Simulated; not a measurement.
**AlFe: relaxing cell and atoms**

The task, for AlFe: one run (relaxing cell and atoms).

Method: DFT PBEsol, scalar-relativistic, plane waves, PAW.

**Experimental background.**

From a printed reference work (data compilation), for a bulk crystal of AlFe: lattice constant a 2.89 Å.

How close the calculation comes is told at the end.

## 1. The starting structure

The structure is cubic, space group Pm-3m (No. 221). Conventional cell: a = 2.910 Å, b = 2.910 Å, c = 2.910 Å, α = 90.00°, β = 90.00°, γ = 90.00°. Around Al (site symmetry m-3m) lie 8 Fe at 2.52 Å. Around Fe (site symmetry m-3m) lie 8 Al at 2.52 Å.

Coordinates:

```
CELL_PARAMETERS angstrom
2.91000 0.00000 0.00000
0.00000 2.91000 0.00000
0.00000 0.00000 2.91000
ATOMIC_POSITIONS crystal
Al 0.00000 0.00000 0.00000
Fe 0.50000 0.50000 0.50000
```

The structure comes from the Crystallography Open Database.

## 2. Relaxing cell and atoms: AlFe, moments +

The input, input.yaml:

```yaml
crystal:
  lattice:
    - [2.91, 0.0, 0.0]
    - [0.0, 2.91, 0.0]
    - [0.0, 0.0, 2.91]
  atoms:
    - { symbol: Al, position: [0.0, 0.0, 0.0] }
    - { symbol: Fe, position: [0.5, 0.5, 0.5], spin: 1.0 }
magnetization:
  spin_polarized: true
scf:
  occupations: { method: methfessel_paxton, width: 0.1 }
output:
  forces: true
  stress: true
  eigenvalues: true
  populations: true
  write_density: true
  write_potential: true
  elf: true
  volumetric_format: npy
kpoints:
  mp_grid: { grid: [16, 16, 16] }
hamiltonian:
  xc: pbesol
relax:
  f_tol: 0.01
  adjacent_minimum: "off"
  cell: { stress_tol: 0.05 }
```

Started as:

```sh
> dft run input.yaml --threads 1 --pin off --max-ram 3072MiB --backend cpu --events-out ev --progress --plain --runs-dir out
```

Log:

```text
Warning: RAYON_NUM_THREADS=1 ignored (pool sized by the plan → 1); use --threads N
Engine: dft, aarch64-unknown-linux-gnu
Pseudopotentials: kind: paw
Pseudopotential: Al, paw, valence charge 3, recommended cutoff 420 eV (normal), Al.paw
Pseudopotential: Fe, paw, valence charge 16, recommended cutoff 420 eV (normal), Fe.paw
Functional definition: PBEsol
  exchange = pbesol_x
  correlation = pbesol_c
Crystal: 2 atoms, lattice volume = 24.642 Å³
Basis set: ecut = 420 eV, 461 PW (Γ), exchange–correlation on 40×40×40 points (8 copies of the dense FFT grid, shifted against one another)
Bands: 14, of which v1, the nominal top of the filled ones, is band 10 counted from 1 (9 counted from 0)
Symmetry: 48 space group operations
Space group: Pm-3m (ITA 221), of the structure as read, at distance tolerance 2.9e-5 Å
Magnetic group: BNS 221.92 (UNI 1594), of the structure as read, at distance tolerance 2.9e-5 Å
k-points: 165 of 4096
Non-local potential: Al, projectors of the file, l = 0: 2, l = 1: 2, l = 2: 1
Non-local potential: Fe, projectors of the file, l = 0: 3, l = 1: 2, l = 2: 3, l = 3: 1
PAW form: soft (Blöchl's): semilocal exchange-correlation on the pseudo side does not see the compensation charge
PAW frozen core: Al, regenerated for the run's functional, and the local potential with it (the file was generated under x = pbe(κ = 0.804, μ = 0.2195149727645171), c = pbe(β = 0.06672455060314922))
PAW frozen core: Fe, regenerated for the run's functional, and the local potential with it (the file was generated under x = pbe(κ = 0.804, μ = 0.2195149727645171), c = pbe(β = 0.06672455060314922))
PAW one-centre angular grid: Al, 110 points (default); XC on 64 Gauss nodes
PAW one-centre angular grid: Fe, 590 points (default); XC on 64 Gauss nodes
Initial density: superposition of atomic densities (chi_scale 0.1, normalization cell)
Starting moments: Σ|m| = 1 μB on 1 of 2 sites
Initial wavefunctions: pseudopotential atomic-orbital guess
Functional: x = pbesol(κ = 0.804, μ = 0.12345679012345678), c = pbesol(β = 0.046)
SCF iter   1: F=—  HF=-4973.708346 eV  |F-HF|=—  |Δ(HF+E_count)|=         —  Δρ=5.54e-2 (↑5.54e-2 ↓5.15e-2)  dr2=1.70e0  dr2_m=2.17e-2  M=0.891 μB ∫|m|=0.986 μB  β_m=0.30  ethr=3.10e-3  ⟨swp⟩=4.1  Hψ=21286  notcnv=0
Mixer restart at iter 1: flushing history
preconditioner: auto → none  [metal: Δε(μ)=0.002 eV  Ē_g=7.524 eV  σ=0.100 eV  W_gap=0.01  n_scr=6 (ndim 8)  ℏωp=24.8 eV  f_vac=0.000  D(μ)=2.51/eV (n_scr^D=26)  sad-step TF]
SCF iter   2: F=—  HF=-4973.036275 eV  |F-HF|=—  |Δ(HF+E_count)|=   6.72e-1  Δρ=1.94e-2 (↑1.94e-2 ↓1.35e-2)  dr2=1.76e-1  dr2_m=9.09e-3  M=0.875 μB ∫|m|=0.990 μB  β_m=0.33  ethr=3.10e-3  ⟨swp⟩=2.7  Hψ=10776  notcnv=0  defer=58
SCF iter   3: F=—  HF=-4973.386016 eV  |F-HF|=—  |Δ(HF+E_count)|=         —  Δρ=1.25e-2 (↑1.25e-2 ↓9.96e-3)  dr2=1.02e-1  dr2_m=4.60e-3  M=0.831 μB ∫|m|=0.943 μB  β_m=0.33  ethr=9.27e-4  ⟨swp⟩=2.0  Hψ=6222  notcnv=0  defer=59
Mixer restart at iter 3: flushing history
SCF iter   4: F=—  HF=-4973.685778 eV  |F-HF|=—  |Δ(HF+E_count)|=   3.00e-1  Δρ=8.89e-3 (↑8.89e-3 ↓6.85e-3)  dr2=3.57e-2  dr2_m=4.58e-3  M=0.807 μB ∫|m|=0.919 μB  β_m=0.55  ethr=5.36e-4  ⟨swp⟩=2.3  Hψ=7870  notcnv=0  defer=52
SCF iter   5: F=—  HF=-4973.978335 eV  |F-HF|=—  |Δ(HF+E_count)|=   2.93e-1  Δρ=1.30e-2 (↑6.42e-3 ↓1.30e-2)  dr2=8.66e-2  dr2_m=2.85e-3  M=0.759 μB ∫|m|=0.876 μB  β_m=0.47  ethr=1.88e-4  ⟨swp⟩=2.3  Hψ=9526  notcnv=0  defer=47
SCF iter   6: F=—  HF=-4974.030184 eV  |F-HF|=—  |Δ(HF+E_count)|=   5.18e-2  Δρ=4.87e-3 (↑3.85e-3 ↓4.87e-3)  dr2=1.66e-3  dr2_m=3.92e-3  M=0.737 μB ∫|m|=0.852 μB  β_m=0.74  ethr=1.88e-4  ⟨swp⟩=2.5  Hψ=8934  notcnv=0  defer=47
SCF iter   7: F=—  HF=-4974.037508 eV  |F-HF|=—  |Δ(HF+E_count)|=   7.32e-3  Δρ=2.54e-3 (↑2.01e-3 ↓2.54e-3)  dr2=4.72e-3  dr2_m=3.22e-5  M=0.712 μB ∫|m|=0.821 μB  β_m=0.76  ethr=8.71e-6  ⟨swp⟩=2.3  Hψ=10473  notcnv=0  defer=42
SCF iter   8: F=—  HF=-4974.039237 eV  |F-HF|=—  |Δ(HF+E_count)|=   1.73e-3  Δρ=5.89e-4 (↑5.89e-4 ↓4.27e-4)  dr2=2.14e-4  dr2_m=1.85e-6  M=0.717 μB ∫|m|=0.827 μB  β_m=0.88  ethr=8.71e-6  ⟨swp⟩=2.1  Hψ=6832  notcnv=0  defer=40
SCF iter   9: F=—  HF=-4974.039266 eV  |F-HF|=—  |Δ(HF+E_count)|=   2.88e-5  Δρ=1.21e-4 (↑1.21e-4 ↓6.99e-5)  dr2=8.24e-6  dr2_m=1.68e-7  M=0.718 μB ∫|m|=0.827 μB  β_m=0.94  ethr=1.12e-6  ⟨swp⟩=2.0  Hψ=5848  notcnv=0  defer=40
SCF iter  10: F=—  HF=-4974.033367 eV  |F-HF|=—  |Δ(HF+E_count)|=         —  Δρ=3.04e-4 (↑3.04e-4 ↓2.19e-4)  dr2=2.58e-6  dr2_m=1.40e-5  M=0.714 μB ∫|m|=0.824 μB  β_m=0.94  ethr=4.34e-8  ⟨swp⟩=2.2  Hψ=6034  notcnv=0  defer=41
Mixer restart at iter 10: flushing history
iteration 10: the input's own smearing fills from here on; a Gaussian of 0.1 eV has filled iterations ahead of it
SCF iter  11: F=—  HF=-4974.033379 eV  |F-HF|=—  |Δ(HF+E_count)|=   1.18e-5  S|Δr|=    0.00e0  Δρ=4.20e-4 (↑1.50e-4 ↓4.20e-4)  dr2=6.57e-5  dr2_m=4.55e-6  M=0.713 μB ∫|m|=0.822 μB  β_m=0.79  ethr=1.36e-8  ⟨swp⟩=2.1  Hψ=7828  notcnv=0  defer=41  recentre
SCF iter  12: F=—  HF=-4974.033390 eV  |F-HF|=—  |Δ(HF+E_count)|=   1.13e-5  S|Δr|=    0.00e0  Δρ=5.43e-4 (↑5.43e-4 ↓3.17e-4)  dr2=1.51e-4  dr2_m=3.00e-6  M=0.713 μB ∫|m|=0.823 μB  β_m=0.44  ethr=1.36e-8  ⟨swp⟩=2.9  Hψ=8498  notcnv=0  defer=41
SCF iter  13: F=—  HF=-4974.033371 eV  |F-HF|=—  |Δ(HF+E_count)|=   1.89e-5  S|Δr|=    0.00e0  Δρ=6.80e-5 (↑6.80e-5 ↓5.37e-5)  dr2=4.03e-8  dr2_m=8.35e-7  M=0.712 μB ∫|m|=0.821 μB  β_m=0.76  ethr=5.26e-10  ⟨swp⟩=7.4  Hψ=33480  notcnv=0
SCF iter  14: F=-4974.033372 eV  HF=-4974.033372 eV  |F-HF|=1.67e-9  |Δ(HF+E_count)|=   2.96e-7  S|Δr|=    0.00e0  Δρ=2.82e-6 (↑2.23e-6 ↓2.82e-6)  dr2=1.58e-10  dr2_m=1.39e-9  M=0.712 μB ∫|m|=0.820 μB  ethr=2.12e-10  ⟨swp⟩=8.5  Hψ=27901  notcnv=0
SCF 1 converged in 14 iterations: F = -4974.033372 eV  dr2 = 1.58e-10
relax step   1: F+E_penalty+E_count = -4974.03337173 eV  Δ(F+E_penalty+E_count) = +0.000e0 eV  max|allowed force component| = 2.648e-29 eV/Å  Δτ_max = 0.0000 Å  P = -11.178 GPa  Ω = 24.642 Å³  (14 SCF iters, dr2 threshold 1.00e-7 eV, accepted)
[... 15 lines left out ...]
relax step   2: F+E_penalty+E_count = -4974.08774241 eV  Δ(F+E_penalty+E_count) = -5.437e-2 eV  max|allowed force component| = 3.270e-30 eV/Å  Δτ_max = 0.0000 Å  P = -3.794 GPa  Ω = 23.513 Å³  energy of the carried Pulay correction = +5.144e-4 eV  (8 SCF iters, dr2 threshold 2.00e-7 eV, accepted)
[... 13 lines left out ...]
relax step   3: F+E_penalty+E_count = -4974.09374333 eV  Δ(F+E_penalty+E_count) = -6.001e-3 eV  max|allowed force component| = 3.238e-30 eV/Å  Δτ_max = 0.0000 Å  P = +0.474 GPa  Ω = 22.973 Å³  energy of the carried Pulay correction = +7.694e-4 eV  (8 SCF iters, dr2 threshold 2.00e-7 eV, accepted)
[... 9 lines left out ...]
relax step   4: F+E_penalty+E_count = -4974.09380042 eV  Δ(F+E_penalty+E_count) = -5.708e-5 eV  max|allowed force component| = 5.930e-29 eV/Å  Δτ_max = 0.0000 Å  P = +0.002 GPa  Ω = 23.030 Å³  energy of the carried Pulay correction = +7.424e-4 eV  (5 SCF iters, dr2 threshold 2.00e-7 eV, accepted)
[... 10 lines left out ...]
relax step   5: F+E_penalty+E_count = -4974.09328573 eV  Δ(F+E_penalty+E_count) = +5.147e-4 eV  max|allowed force component| = 3.274e-29 eV/Å  Δτ_max = 0.0000 Å  P = -0.032 GPa  Ω = 23.030 Å³  stress off target by 3.21e-2 GPa  SCF on the basis re-selected at this cell (its energy is not comparable with the rows above)  (6 SCF iters)
basis re-selected at this cell: Δ(F+E_penalty+E_count) = +5.147e-4 eV, ΔP = -0.034 GPa vs the last step (what re-selecting the basis moved, of the pressure what is left beyond the Pulay correction that the steps carried, after the strain that the cell walked since its last selection, with what the two solves' SCF thresholds leave and, on support functions, any second-order correction that the steps lacked; it is no measure of the basis error at this ecutwfc). This SCF's stress stands 3.21e-2 GPa from its target on what of the cell is left free (relax.cell.stress_tol is 5.00e-2 GPa) and its largest allowed force component is 3.27e-29 eV/Å (relax.f_tol is 1.00e-2 eV/Å): within both
SCF converged after 6 iterations
Stability not checked: this state was not tested for a lower state beside it, because cold or Methfessel-Paxton smearing, or corrected tetrahedra, fill the levels in a way that the test cannot read (fill_not_monotonic; see scf.lower_state_search)
Magnetization: 0.6756 μB (9.8378 up, 9.1622 down)
Absolute magnetization: 0.7617 μB (∫|ρ↑−ρ↓|, with the PAW one-centre terms)
Spin contamination: 0.0064 ħ² per cell (⟨S²⟩ above its minimum at these occupations)
Per-site moments (μB) at R_I (Å): [(-0.02334896463403796, 1.01636502913266), (0.698896408173133, 1.01636502913266)]
Free energy (F): -4974.093286 eV
Harris-Foulkes:  -4974.093286 eV  (|F-HF|=1.46e-11)
Internal energy: -4974.092835 eV  (E = F + TS)
E sigma→0 (E₀):  -4974.093173 eV
Entropy (-TS):   -0.000451 eV (-0.225 meV/atom)
Fermi energy:    14.449608 eV
--- Per-component energies (eV) ---
  E_band       = -239.359863
  E_kinetic    = 383.812519
  E_local      = -2713.110248  (includes V_loc(G=0)·N_el)
  E_nonlocal   = 227.772468
  E_hartree    = 1173.972635
  E_xc         = -159.498365
  E_vxc        = -184.462443  (∫ρ·V_xc dr)
  E_paw        = -1789.687910  (= ΣΔE_a)
  E_vpaw       = -301.318377  (= ΣTr[D̂ρ^β])
  E_aug_tail   = 0.000669  (compensation charges beyond the density's cutoff)
  E_ewald      = -2097.552943
  E_core_change = 0.198341  (= ΣΔE_core)
  E_smearing   = -0.000451  (= −TS)
  E_closure    = -0.000000  (closes the sum)
  Σ components = -4974.093286   (vs F -4974.093286, Δ=0.00e0)
--- Forces (eV/Å), atoms counted from 1 ---
  atom   1  Al     0.00000000    -0.00000000     0.00000000
  atom   2  Fe     0.00000000     0.00000000    -0.00000000
  max |Σ_I F_I| component: 6.92e-29 eV/Å
--- Stress (GPa, compression-positive) ---
       -0.032052       0.000000       0.000000
        0.000000      -0.032052      -0.000000
        0.000000      -0.000000      -0.032052
  P = ⅓ Tr σ = -0.0321 GPa (-0.321 kbar)
--- Band table (eV; the first three rows and the last of 330) ---
  k-point 0 ↑: bands = ["-71.9216", "-38.1150", "-38.1150", "-38.1150", "3.8370", "11.7961", "11.7961", "14.1324", "14.1324", "14.1324", "20.9438", "20.9438", "20.9438", "23.9092"]
  k-point 1 ↑: bands = ["-71.9214", "-38.1177", "-38.1148", "-38.1148", "3.9123", "11.7917", "11.8189", "14.0856", "14.0856", "14.1373", "20.2595", "21.0530", "21.0530", "23.8860"]
  k-point 2 ↑: bands = ["-71.9208", "-38.1253", "-38.1142", "-38.1142", "4.1371", "11.7618", "11.8845", "13.9575", "13.9575", "14.1513", "18.9979", "21.3689", "21.3689", "23.8178"]
  k-point 164 ↓: bands = ["-71.1320", "-37.4157", "-37.4157", "-37.4157", "11.1101", "11.1101", "11.1101", "15.5342", "15.5342", "17.4796", "17.4796", "17.4796", "18.9455", "21.0365"]
--- Relaxed structure (4 steps of the walk, 4 accepted, 1 SCFs on fresh bases) ---
  F+E_penalty+E_count = -4974.09328573 eV   max|allowed force component| = 3.274e-29 eV/Å   (the final SCF, on the basis selected at the relaxed cell)
  cell:  # Å, volume = 23.0295 Å³
    - [2.845084233525639, 6.459890021798853e-34, 1.364200377274292e-34]
    - [6.459890021798853e-34, 2.845084233525639, -3.209883240645393e-35]
    - [1.364200377274292e-34, -3.209883240645393e-35, 2.845084233525639]
  atoms:
    - { symbol: Al, position: [6.894079125191547e-37, -6.894079125072414e-37, -5.17055934379804e-37] }
    - { symbol: Fe, position: [0.5000000000000001, 0.5000000000000001, 0.5000000000000001] }
--- Löwdin populations: 2 sites ---
  site symbol       q [e]    m [muB]
     0     Al      3.1247    -0.0558
     1     Fe     15.7172     0.7296
  spilling = 0.008321 (of n_electrons = 19.000000)
```

Wall time 49 s (1 thread of Arm Neoverse V1, shared host); peak memory 0.39 GiB.

The steps of the relaxation:

| step | energy from step 1 (eV/cell) | largest force component (eV/Å) | pressure (GPa) | volume (Å³) |
| --- | --- | --- | --- | --- |
| 1 | 0.0000 | 0.0000 | -11.18 | 24.64 |
| 2 | -0.0544 | 0.0000 | -3.79 | 23.51 |
| 3 | -0.0604 | 0.0000 | 0.47 | 22.97 |
| 4 | -0.0604 | 0.0000 | 0.00 | 23.03 |
| 5 | -0.0599 | 0.0000 | -0.03 | 23.03 |

Step 1 is the start. Step 5 repeats the geometry before it on a plane-wave basis chosen anew for that cell, so its energy is not comparable with the rows above.

|  | before | after | change |
| --- | --- | --- | --- |
| a (Å) | 2.910 | 2.845 | -2.2 % |
| b (Å) | 2.910 | 2.845 | -2.2 % |
| c (Å) | 2.910 | 2.845 | -2.2 % |
| volume (Å³/atom) | 12.32 | 11.51 | -6.5 % |
| shortest distance (Å) | 2.520 | 2.464 | -2.2 % |
| space group (0.01 Å) | Pm-3m | Pm-3m | same |

The run keeps the 48 symmetry operations of the start, so it could not have lowered the symmetry.

By site:

| atom | moment in the atom's sphere (μB) | Löwdin electrons |
| --- | --- | --- |
| Al1 | -0.02 | 3.12 |
| Fe2 | 0.70 | 15.72 |

The Löwdin counts miss 0.16 of the 19 electrons, which the atomic orbitals do not span, so they are no charges.

Density in the ac plane at y = 0.500 (fractional), which holds Fe.

Ten even steps from ' ' (0.24 e/Å³) to '@' (29.58 e/Å³):
```
                                                
                                                
                                                
                                                
                                                
                    ..........                  
                ....::------::....              
                ..--==++**++==--..              
              ..::==**%%@@%%**==::..            
              ..::==##@@@@@@##==::..            
              ..::==**%%@@%%**==::..            
                ..--==++**++==--..              
                ....::------::....              
                    ..........                  
                                                
                                                
                                                
                                                
                                                
                                                
```
Columns run along a and rows up along c, over one cell in 24 and 20 even steps from the bottom left corner. Atoms in the plane (fractional): Fe at (0.50, 0.50).

ELF in the same plane.

Ten even steps from ' ' (0.15) to '@' (0.85):
```
++++++========--------::::::--------========++++
++++======----::::..............::::----======++
========--::::....              ....::::--======
======--::....                      ....::--====
====--::....      ..............      ....::--==
==----::..    ..::::----------::::..    ..::----
==--::..      ::--==++******++==--::      ..::--
==--::      ..::==**##%%%%%%##**==::..      ::--
==--::      ..--++##%%@@@@@@%%##++--..      ::--
==--..      ..--++##%%@@@@@@%%##++--..      ..--
==--::      ..--++##%%@@@@@@%%##++--..      ::--
==--::      ..::==**##%%%%%%##**==::..      ::--
==--::..      ::--==++******++==--::      ..::--
==----::..    ..::::----------::::..    ..::----
====--::....      ..............      ....::--==
======--::....                      ....::--====
========--::::....              ....::::--======
++++======----::::..............::::----======++
++++++========--------::::::--------========++++
++++++++==================================++++++
```
Columns run along a and rows up along c, over one cell in 24 and 20 even steps from the bottom left corner. Atoms in the plane (fractional): Fe at (0.50, 0.50).

Both are smooth PAW fields of the valence electrons: close to the nuclei they are not physical.

Spin density (up less down) in the ac plane at y = 0.500 (fractional), which holds Fe.

Ten even steps from '0' (-0.01 e/Å³) to '9' (1.46 e/Å³):
```
000000000000000000000000
000000000000000000000000
000000000000000000000000
000000000000000000000000
000000000000000000000000
000000000111111100000000
000000001122222110000000
000000011345554311000000
000000011468886411000000
000000001469996410000000
000000011468886411000000
000000011345554311000000
000000001122222110000000
000000000111111100000000
000000000000000000000000
000000000000000000000000
000000000000000000000000
000000000000000000000000
000000000000000000000000
000000000000000000000000
```
Columns run along a and rows up along c, over one cell in 24 and 20 even steps from the bottom left corner. Atoms in the plane (fractional): Fe at (0.50, 0.50).

The highest ELF values outside the cores: 0.53 in the shell around Al, 1.1 Å from Al.

## 3. Summary of results

```
step  volume (Å³/atom)  pressure (GPa)  energy (eV)  gap on the mesh (eV)  moment (μB/cell)  largest site moment (μB)  time
   2             11.51             0.0    -4974.093                  0.00              0.68                      0.70  49 s
```

| quantity | value |
| --- | --- |
| relaxed cell, step 2 | a = 2.845 Å, b = 2.845 Å, c = 2.845 Å, α = 90.00°, β = 90.00°, γ = 90.00° |

What this shows: A measured lattice constant a of AlFe is 2.89 Å (a printed reference work (data compilation)); the calculated 2.845 Å misses it by -1.6 %. That is the cell relaxed with PBEsol, without thermal expansion or zero-point motion. The magnetic state reached may not be the lowest one.
